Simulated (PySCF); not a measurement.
# r2SCAN/STO-6G run of NClO (SMILES O=NCl)

Aim: the vertical singlet–triplet gap of NClO at r2SCAN/STO-6G, from 2 runs. 

The calculation is run with PySCF 2.14.0.

19 further runs of the same task are left out: 9 that didn't finish, 10 set aside as unsound or not needed.

**What is known from experiment.**

Nitrosyl chloride is a bent triatomic molecule in which nitrogen is the central atom, bonded to oxygen and to chlorine. The properties below refer to the gas and are compiled values from reference works.

The Cl–N–O angle is 113.3° in the r0 structure, which is an effective geometry for the ground vibrational level [6]. The rotational constants of that level are A0 = 2.849 cm⁻¹, B0 = 0.191 cm⁻¹ and C0 = 0.179 cm⁻¹ [6]. Since B0 and C0 differ by only 0.012 cm⁻¹ while A0 is some fifteen times larger, the molecule is a near-prolate asymmetric top. Its total dipole moment is 1.9 D [5], and its first ionisation energy is 10.87 ± 0.01 eV [4].

The enthalpy of formation of the gas from the elements is 51.71 kJ/mol at 298.15 K [1]; a second work lists the standard value as 51.7 kJ/mol [3]. For the ideal gas at 0 K it is 12.83 ± 0.2 kcal/mol [2], or about 54 kJ/mol. The difference of about 2 kJ/mol between the two temperatures is in line with the heat contents involved, as the elements together take up slightly more heat on warming than the compound does. Zero-point motion makes the 0 K enthalpy higher, by roughly 0.7 kcal/mol, than the static energy difference between the molecule and its elements.

Sources

[1] a printed reference work, on standard thermodynamic data of inorganic substances
[2] a printed reference work, on enthalpies of formation of small gas molecules
[3] a printed reference work, on standard thermodynamic properties of inorganic substances
[4] a printed reference work, on gas-phase ionization energies and ion thermochemistry of chlorine compounds
[5] a printed reference work, on dielectric and surface properties of inorganic substances
[6] a printed reference work, on rotational constants and geometry of small molecules

The runs below aren't set against these values.

## Step 1: The molecule

The species is NClO (3 atoms), meant as a singlet with charge 0. As SMILES, `O=NCl`. The shape is that of a PBE0-D4/def2-TZVP optimisation.

Bond lengths: O1–N2 1.127 Å, N2–Cl3 1.944 Å. Angles: O1–N2–Cl3 113.9°.

## Step 2: A single-point energy at r2SCAN/STO-6G

calc.py

```python
from pyscf import gto, dft

mol = gto.Mole()
mol.atom = [
    ('O', (1.000080, -0.338330, 0.513880)),
    ('N', (0.052050, -0.599550, -0.035840)),
    ('Cl', (-1.052130, 0.937900, -0.478040)),
]
mol.max_memory = 1860
mol.basis = 'sto-6g'
mol.charge = 0
mol.spin = 0
mol.verbose = 4
mol.build()

myscf = dft.RKS(mol, xc='r2scan')
myscf.grids.level = 5
myscf.conv_tol = 1e-10
myscf.kernel()
if not myscf.converged:
    myscf = myscf.newton().run(myscf.mo_coeff, myscf.mo_occ)

etot = myscf.e_tot
print(f'total energy: {etot:.8f} hartree')
```

Started as:

```sh
$ OMP_NUM_THREADS=1 python calc.py
```

Log:

```text
PySCF version 2.14.0

[INPUT] num. atoms = 3
[INPUT] num. electrons = 32
[INPUT] charge = 0
[INPUT] spin (= nelec alpha-beta = 2S) = 0
[INPUT] symmetry False subgroup None
[INPUT] Mole.unit = angstrom
[INPUT] Symbol           X                Y                Z      unit          X                Y                Z       unit  Magmom
[INPUT]  1 O      1.000080000000  -0.338330000000   0.513880000000 AA    1.889877302655  -0.639351039724   0.971092460891 Bohr   0.0
[INPUT]  2 N      0.052050000000  -0.599550000000  -0.035840000000 AA    0.098360244784  -1.132985297983  -0.067727784304 Bohr   0.0
[INPUT]  3 Cl    -1.052130000000   0.937900000000  -0.478040000000 AA   -1.988237547439   1.772374132230  -0.903364676587 Bohr   0.0

nuclear repulsion = 86.2494625031143
number of shells = 11
number of NR pGTOs = 114
number of NR cGTOs = 19
basis = sto-6g
ecp = {}

******** <class 'pyscf.dft.rks.RKS'> ********
method = RKS
initial guess = minao
damping factor = 0
level_shift factor = 0
DIIS = <class 'pyscf.scf.diis.CDIIS'>
diis_start_cycle = 1
diis_space = 8
diis_damp = 0
SCF conv_tol = 1e-10
SCF conv_tol_grad = None
SCF max_cycles = 50
direct_scf = True
direct_scf_tol = 1e-13
XC library pyscf.dft.libxc version 7.0.0
    S. Lehtola, C. Steigemann, M. J.T. Oliveira, and M. A.L. Marques.,  SoftwareX 7, 1–5 (2018)
XC functionals = r2scan
    J. W. Furness, A. D. Kaplan, J. Ning, J. P. Perdew, and J. Sun.,  J. Phys. Chem. Lett. 11, 8208-8215 (2020)
    J. W. Furness, A. D. Kaplan, J. Ning, J. P. Perdew, and J. Sun.,  J. Phys. Chem. Lett. 11, 9248-9248 (2020)
    J. W. Furness, A. D. Kaplan, J. Ning, J. P. Perdew, and J. Sun.,  J. Phys. Chem. Lett. 11, 8208-8215 (2020)
    J. W. Furness, A. D. Kaplan, J. Ning, J. P. Perdew, and J. Sun.,  J. Phys. Chem. Lett. 11, 9248-9248 (2020)
radial grids:
    Treutler-Ahlrichs [JCP 102, 346 (1995); DOI:10.1063/1.469408] (M4) radial grids

becke partition: Becke, JCP 88, 2547 (1988); DOI:10.1063/1.454033
pruning grids: <function nwchem_prune>
grids dens level: 5
symmetrized grids: False
atomic radii adjust function: <function treutler_atomic_radii_adjust>
small_rho_cutoff = 0
Set gradient conv threshold to 1e-05
Initial guess from minao.
tot grids = 128144
init E= -588.189054992066
  HOMO = -0.288924832897111  LUMO = -0.0882821593427693  gap/eV = 5.45977
cycle= 1 E= -587.82549894904  delta_E= 0.364  |g|= 0.48  |ddm|= 2.71
  HOMO = -0.0950591923274621  LUMO = -0.0908400968305909  gap/eV = 0.11481
cycle= 2 E= -585.252534130068  delta_E= 2.57  |g|= 1.66  |ddm|= 4.25
  HOMO = -0.18982910478587  LUMO = -0.0349947404394717  gap/eV = 4.21326
cycle= 3 E= -587.606219815126  delta_E= -2.35  |g|= 1.11  |ddm|= 4.29
  HOMO = -0.192224443533924  LUMO = -0.077699807601882  gap/eV = 3.11637
cycle= 4 E= -587.947029823366  delta_E= -0.341  |g|= 0.118  |ddm|= 1.17
  HOMO = -0.198162764513795  LUMO = -0.0908817841765469  gap/eV = 2.91926
cycle= 5 E= -587.95154606381  delta_E= -0.00452  |g|= 0.0782  |ddm|= 0.114
  HOMO = -0.197861404937006  LUMO = -0.0942690970482802  gap/eV = 2.81889
cycle= 6 E= -587.953803981254  delta_E= -0.00226  |g|= 0.0492  |ddm|= 0.0763
  HOMO = -0.197519926710084  LUMO = -0.0982296122150598  gap/eV = 2.70183
cycle= 7 E= -587.954980804127  delta_E= -0.00118  |g|= 0.0205  |ddm|= 0.0663
  HOMO = -0.196832609377571  LUMO = -0.100297426982138  gap/eV = 2.62686
cycle= 8 E= -587.955216645099  delta_E= -0.000236  |g|= 0.00124  |ddm|= 0.0488
  HOMO = -0.196879640560308  LUMO = -0.100197530836221  gap/eV = 2.63085
cycle= 9 E= -587.955217487364  delta_E= -8.42e-07  |g|= 6.55e-05  |ddm|= 0.00261
  HOMO = -0.196883224403546  LUMO = -0.100193565080326  gap/eV = 2.63106
cycle= 10 E= -587.955217489888  delta_E= -2.52e-09  |g|= 3.33e-06  |ddm|= 0.000146
  HOMO = -0.196883282407228  LUMO = -0.100193208431546  gap/eV = 2.63107
cycle= 11 E= -587.955217489894  delta_E= -5.68e-12  |g|= 1.47e-07  |ddm|= 7.15e-06
  HOMO = -0.196883265358249  LUMO = -0.100193252233918  gap/eV = 2.63107
Extra cycle  E= -587.955217489895  delta_E= -9.09e-13  |g|= 5.08e-07  |ddm|= 1.34e-06
converged SCF energy = -587.955217489895
total energy: -587.95521749 hartree
```

Wall time 4.2 s (1 thread of Arm Neoverse V1, shared host); peak memory 0.2 GiB.

## Step 3: The triplet

mol.xyz

```xyz
3

O      1.000080    -0.338330     0.513880
N      0.052050    -0.599550    -0.035840
Cl    -1.052130     0.937900    -0.478040
```

calc.py

```python
from pyscf import gto, dft

mol = gto.M(
    atom='mol.xyz',
    spin=2,
    basis='sto-6g',
    verbose=3,
    max_memory=1860,
    charge=0,
)

calc0 = dft.UKS(mol, xc='r2scan')
calc0.grids.level = 5
calc0.conv_tol = 1e-10
calc0.kernel()
if not calc0.converged:
    calc0 = calc0.newton().run(calc0.mo_coeff, calc0.mo_occ)

etot = calc0.e_tot
print('E = %.10f Eh' % etot)
```

Started as:

```sh
$ OMP_NUM_THREADS=1 python calc.py
```

Log:

```text
WARN: HOMO -0.0882821593427703 >= LUMO -0.288924832897112

WARN: HOMO -0.13689685005713 >= LUMO -0.172453181163166

WARN: HOMO -0.114571006263344 >= LUMO -0.170822950029731

WARN: HOMO -0.0920901591817711 >= LUMO -0.167858437573607

WARN: HOMO -0.0984002657136394 >= LUMO -0.168154538673861

WARN: HOMO -0.0981901631970441 >= LUMO -0.167968393888188

WARN: HOMO -0.0980536882553311 >= LUMO -0.167805280760272

WARN: HOMO -0.0980382182522893 >= LUMO -0.167788560798404

WARN: HOMO -0.098044237077095 >= LUMO -0.167790498695168

WARN: HOMO -0.0980448997889083 >= LUMO -0.167790738909767

WARN: HOMO -0.0980450237853601 >= LUMO -0.167790747373149

converged SCF energy = -587.872347278001  <S^2> = 2.0038052  2S+1 = 3.0025357
E = -587.8723472780 Eh
```

Run time: 6.6 s. Hardware: 1 thread of Arm Neoverse V1, shared host; peak memory 0.21 GiB.

## Step 4: What came out

Level: r2SCAN/STO-6G.

| quantity | value |
| --- | --- |
| singlet: total energy | -587.95522 Eh |
| singlet: dipole moment | 2.08 D |
| singlet: HOMO energy | -5.36 eV |
| singlet: LUMO energy | -2.73 eV |
| singlet: HOMO–LUMO gap | 2.63 eV |
| triplet: total energy | -587.87235 Eh |
| triplet: dipole moment | 0.77 D |
| triplet: HOMO energy (highest over α and β) | -2.67 eV |
| triplet: ⟨S²⟩ | 2.004 |
| vertical energy of the triplet above the singlet | 2.255 eV |

**Reading.** At this shape the triplet lies 2.26 eV (218 kJ/mol) above the singlet. In a minimal basis such a difference can be off by several eV, whatever the method. Mulliken charges (singlet) run from -0.18 on Cl3 to +0.15 on N2.
